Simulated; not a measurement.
**CO: harmonic frequencies at the relaxed geometry**

At which frequencies does CO vibrate? The task is harmonic frequencies at the relaxed geometry, for CO.

Program: an electronic-structure code, driven from Python. Level of theory: PBE0/cc-pVDZ. These are calculated values, not measurements.

**Measured values to compare with.**

The most precise values are for electronically excited states of the gas, and each belongs to one isotopologue and one vibrational level. Term energies are counted from the lowest rovibrational level of $X\,^1\Sigma^+$.

For $^{13}\mathrm{C}^{17}\mathrm{O}$, Fourier-transform emission and vacuum-ultraviolet absorption spectra place the $v=0$ levels of $A\,^1\Pi$, $B\,^1\Sigma^+$ and $C\,^1\Sigma^+$ at $64757.7221 \pm 0.0010$, $86917.1236 \pm 0.0014$ and $91918.9416 \pm 0.0017\ \mathrm{cm^{-1}}$, the errors being one standard deviation of the fit only [3]. The absolute accuracy of the $B$ and $C$ energies is no better than $0.04\ \mathrm{cm^{-1}}$. The energy of $A\,^1\Pi$ between potential minima lies roughly $300\ \mathrm{cm^{-1}}$ above its $v=0$ term value, because the zero-point energy falls on excitation.

For $^{12}\mathrm{C}^{16}\mathrm{O}$, absorption and laser data give $A\,^1\Pi$ levels at $67675.9408 \pm 0.0006$ ($v=2$), $69088.368 \pm 0.018$ ($v=3$) and $70465.956 \pm 0.007\ \mathrm{cm^{-1}}$ ($v=4$) [6]. The successive spacings, $1412.43$ and $1377.59\ \mathrm{cm^{-1}}$, test an anharmonic potential curve rather than a harmonic frequency.

All these $A\,^1\Pi$ energies are deperturbed: the mixing with neighbouring states has been removed in a fit. They therefore compare with a calculation of the uncoupled state, not directly with observed lines. The mixing matters, since $I\,^1\Sigma^-$ ($v=3$) lies at $67696.79 \pm 0.03\ \mathrm{cm^{-1}}$ [6], only $21\ \mathrm{cm^{-1}}$ above $A\,^1\Pi$ ($v=2$).

The rotational constants of $^{13}\mathrm{C}^{17}\mathrm{O}$ include $1.493035 \pm 0.000018$ and $1.472586 \pm 0.000016\ \mathrm{cm^{-1}}$ for deperturbed $A\,^1\Pi$ with $v=0$ and $1$, and $1.8132349 \pm 0.0000093$ and $1.8095821 \pm 0.0000082\ \mathrm{cm^{-1}}$ for the $v=0$ levels of $B\,^1\Sigma^+$ and $C\,^1\Sigma^+$ [3]. They are to be compared with calculated $B_v$, using the masses of this isotopologue, and not with $B_e$.

For $d\,^3\Delta$ ($v=4$) in $^{12}\mathrm{C}^{16}\mathrm{O}$, absorption by gas at 900 K gives a spin-orbit constant of $-16.52 \pm 0.01\ \mathrm{cm^{-1}}$ and a spin-spin constant of $1.15 \pm 0.03\ \mathrm{cm^{-1}}$, from a fit that held the $A\,^1\Pi$ term energies and rotational constants at earlier values [1]. Both are effective parameters of that fit.

Higher up, laser photodissociation of $^{13}\mathrm{C}^{16}\mathrm{O}$ in a supersonic beam gives a band head at $107201.3 \pm 1.5\ \mathrm{cm^{-1}}$ for the $(5p\sigma)\,^1\Sigma^+$ state and an $R(0)$ line at $107291.4 \pm 1.5\ \mathrm{cm^{-1}}$ for $(5p\pi)\,^1\Pi$, both with $v'=0$ [5]. Neither is a vertical excitation energy.

The thermochemical values come from reference works and serve as general checks. At 298 K they are a formation enthalpy of $-110.54\ \mathrm{kJ/mol}$ [2], a combustion enthalpy of $-283.0\ \mathrm{kJ}$ per mole of CO [8] and a dissociation enthalpy of $256.9\ \mathrm{kcal/mol}$ [4], which is not a well depth. The standard entropy is $197.6\ \mathrm{J/(mol\,K)}$ [7].

The stretching band at $2090\ \mathrm{cm^{-1}}$ belongs to $\mathrm{C}^{18}\mathrm{O}$ formed in an electron-irradiated $^{13}\mathrm{C}^{18}\mathrm{O}{:}\mathrm{CS_2}$ ice at 7 K [9]. It is an anharmonic fundamental of a molecule in a solid, and so only an approximate guide to the free one.

Sources

[1] "VUV-synchrotron absorption studies of N$_2$ and CO at 900 K" (2015, arXiv:1501.03195)
[2] a printed reference work, on heat capacity and heats of formation for combustion
[3] "Fourier-transform spectroscopy of $^{13}$C$^{17}$O and deperturbation analysis of the A$^1\Pi$ ($\nu$ = 0 - 3) levels" (2022, arXiv:2204.11466)
[4] a printed reference work, on bond dissociation energies of gaseous molecules
[5] "Strong and selective isotope effect in the vacuum ultraviolet photodissociation branching ratios of carbon monoxide" (2019, doi:10.1038/s41467-019-11086-z)
[6] "Spectroscopy and perturbation analysis of the CO A$^1\Pi-$X$^1\Sigma^+$ (2,0), (3,0) and (4,0) bands" (2015, arXiv:1510.02509)
[7] a printed reference work, on thermochemical and physical properties of inorganic compounds
[8] a printed reference work, on standard thermochemical data of inorganic and organic substances
[9] "Ice origins of OCS and chemistry of CS2-bearing ice mantles" (2024, arXiv:2410.07736)

The values used for the comparison:

From “Formation of unsaturated hydrocarbons in interstellar ice analogs by cosmic rays”, 2012, arxiv:1204.0564, for molecules in a matrix of CO at 13 K: vibrational band 2133 cm⁻¹.

How close the calculation comes is told below.

### 1 The structure

Bond lengths: C1–O2 1.128 Å.

The script holds or builds the structure itself.

### 2 The code

co.py reads:

```python
import itertools

import dft as az
from ase.data import atomic_numbers, covalent_radii
import numpy as np


def main() -> None:
    geometry_ang = [
        ("C", [0.5641, 0.0, 0.0]),
        ("O", [-0.5641, 0.0, 0.0]),
    ]
    geometry = az.Crystal.molecule()
    for symbol, xyz in geometry_ang:
        geometry = geometry.atom(symbol, xyz)

    setup = geometry.calculation().basis(gaussian="cc-pVDZ").functional("pbe0")
    symbols = [site.symbol for site in geometry.cartesian_sites]
    start = np.array([site.position_ang for site in geometry.cartesian_sites], dtype=float)
    r = setup.relax(force_tolerance=0.003).run(threads=1).report
    end = np.array(r["positions_ang"])

    radius = [covalent_radii[atomic_numbers[s]] for s in symbols]
    span = lambda where, i, j: np.linalg.norm(where[i] - where[j])
    bonded = [(i, j) for i, j in itertools.combinations(range(len(symbols)), 2) if min(span(start, i, j), span(end, i, j)) < 1.2 * (radius[i] + radius[j])]
    print("pair        before    after (A)")
    for i, j in bonded:
        print(f"{symbols[i]}{i}-{symbols[j]}{j}".ljust(10), f"{span(start, i, j):8.4f} {span(end, i, j):8.4f}")

    minimum = az.Crystal.molecule()
    for symbol, place in zip(symbols, end):
        minimum = minimum.atom(symbol, place.tolist())
    vibrating = minimum.calculation().basis(gaussian="cc-pVDZ").functional("pbe0").phonons(temperatures=(200, 600, 100))
    vib = vibrating.run(threads=1).report["vibrations"]
    sums = vib["harmonic_sums"]
    modes = [m["omega_inv_cm"] for m in sums["modes_at_gamma"] if m["rigid_motion"] == "no"]
    print("frequencies (1/cm):", " ".join(f"{w:.0f}" for w in modes))
    print("imaginary modes:", sum(w < 0 for w in modes), " zero-point energy:", round(sums["zero_point_energy_ev"], 4), "eV")
    print("T (K)   F_vib (eV)   S_vib (meV/K)   C_vib (meV/K)")
    for row in zip(sums["temperatures_k"], sums["vibrational_free_energy_ev"], vib["entropy_ev_per_k"], vib["heat_capacity_ev_per_k"]):
        print(f"{row[0]:6.1f} {row[1]:11.4f} {1000 * row[2]:13.4f} {1000 * row[3]:15.4f}")


if __name__ == "__main__":
    main()
```

### 3 Running it

Launch:

```
> python co.py
```

What it wrote:

```text
pair        before    after (A)
C0-O1        1.1282   1.1321
frequencies (1/cm): 2231
imaginary modes: 0  zero-point energy: 0.1383 eV
T (K)   F_vib (eV)   S_vib (meV/K)   C_vib (meV/K)
 200.0      0.1383        0.0000          0.0000
 300.0      0.1383        0.0000          0.0002
 400.0      0.1383        0.0003          0.0018
 500.0      0.1382        0.0010          0.0058
 600.0      0.1381        0.0026          0.0118
```

Run time: 4.4 s. Hardware: 1 thread of Intel Xeon 6975P-C (Granite Rapids), shared host; peak memory 0.15 GiB.

Lines on the test bed's own set-up are left out of the output.

### 4 What each run gave

From the records of these 2 runs:

```csv
run,kind of run,energy from run 1 (eV),SCF cycles in all,CPU time (s)
1,relaxation,0.0000,35,1.1
2,phonons,0.0000,95,2.5
```

### 5 The relaxation of run 1, step by step

The steps of the relaxation:

| step | E - E(step 1) (eV) | largest force component (eV/Å) |
| --- | --- | --- |
| 1 | 0.0000 | 0.4931 |
| 2 | -0.0009 | 0.0171 |
| 3 | -0.0010 | 0.0002 |

Step 1 is the start.

Before: Bond lengths: C1–O2 1.128 Å.

After: Bond lengths: C1–O2 1.132 Å.

### 6 Vibrations

Frequencies (cm⁻¹; negative: imaginary): 2231.

### 7 What came out

```
                             quantity        value
                        runs compared            2
     moves of the relaxation of run 1            2
               energy gained in run 1     0.001 eV
last largest force component of run 1  0.0002 eV/Å
                    highest frequency    2231 cm⁻¹
                      imaginary modes            0
                    zero-point energy     0.138 eV
```

Run 1: After 2 moves the largest shift is 0.002 Å. The start was already close to the minimum. The one frequency is real, so the geometry is a minimum. Against the measured frequency of CO, 2133 cm⁻¹ (13 K; molecule matrix; “Formation of unsaturated hydrocarbons in interstellar ice analogs by cosmic rays”, 2012, arxiv:1204.0564), the calculated 2231 cm⁻¹ is off by +4.6 %. 16 values of this kind are on record (2133 to 2169 cm⁻¹); this one was drawn at random among those near their median. The calculated value is harmonic. The frequencies are harmonic and unscaled, in a modest basis.
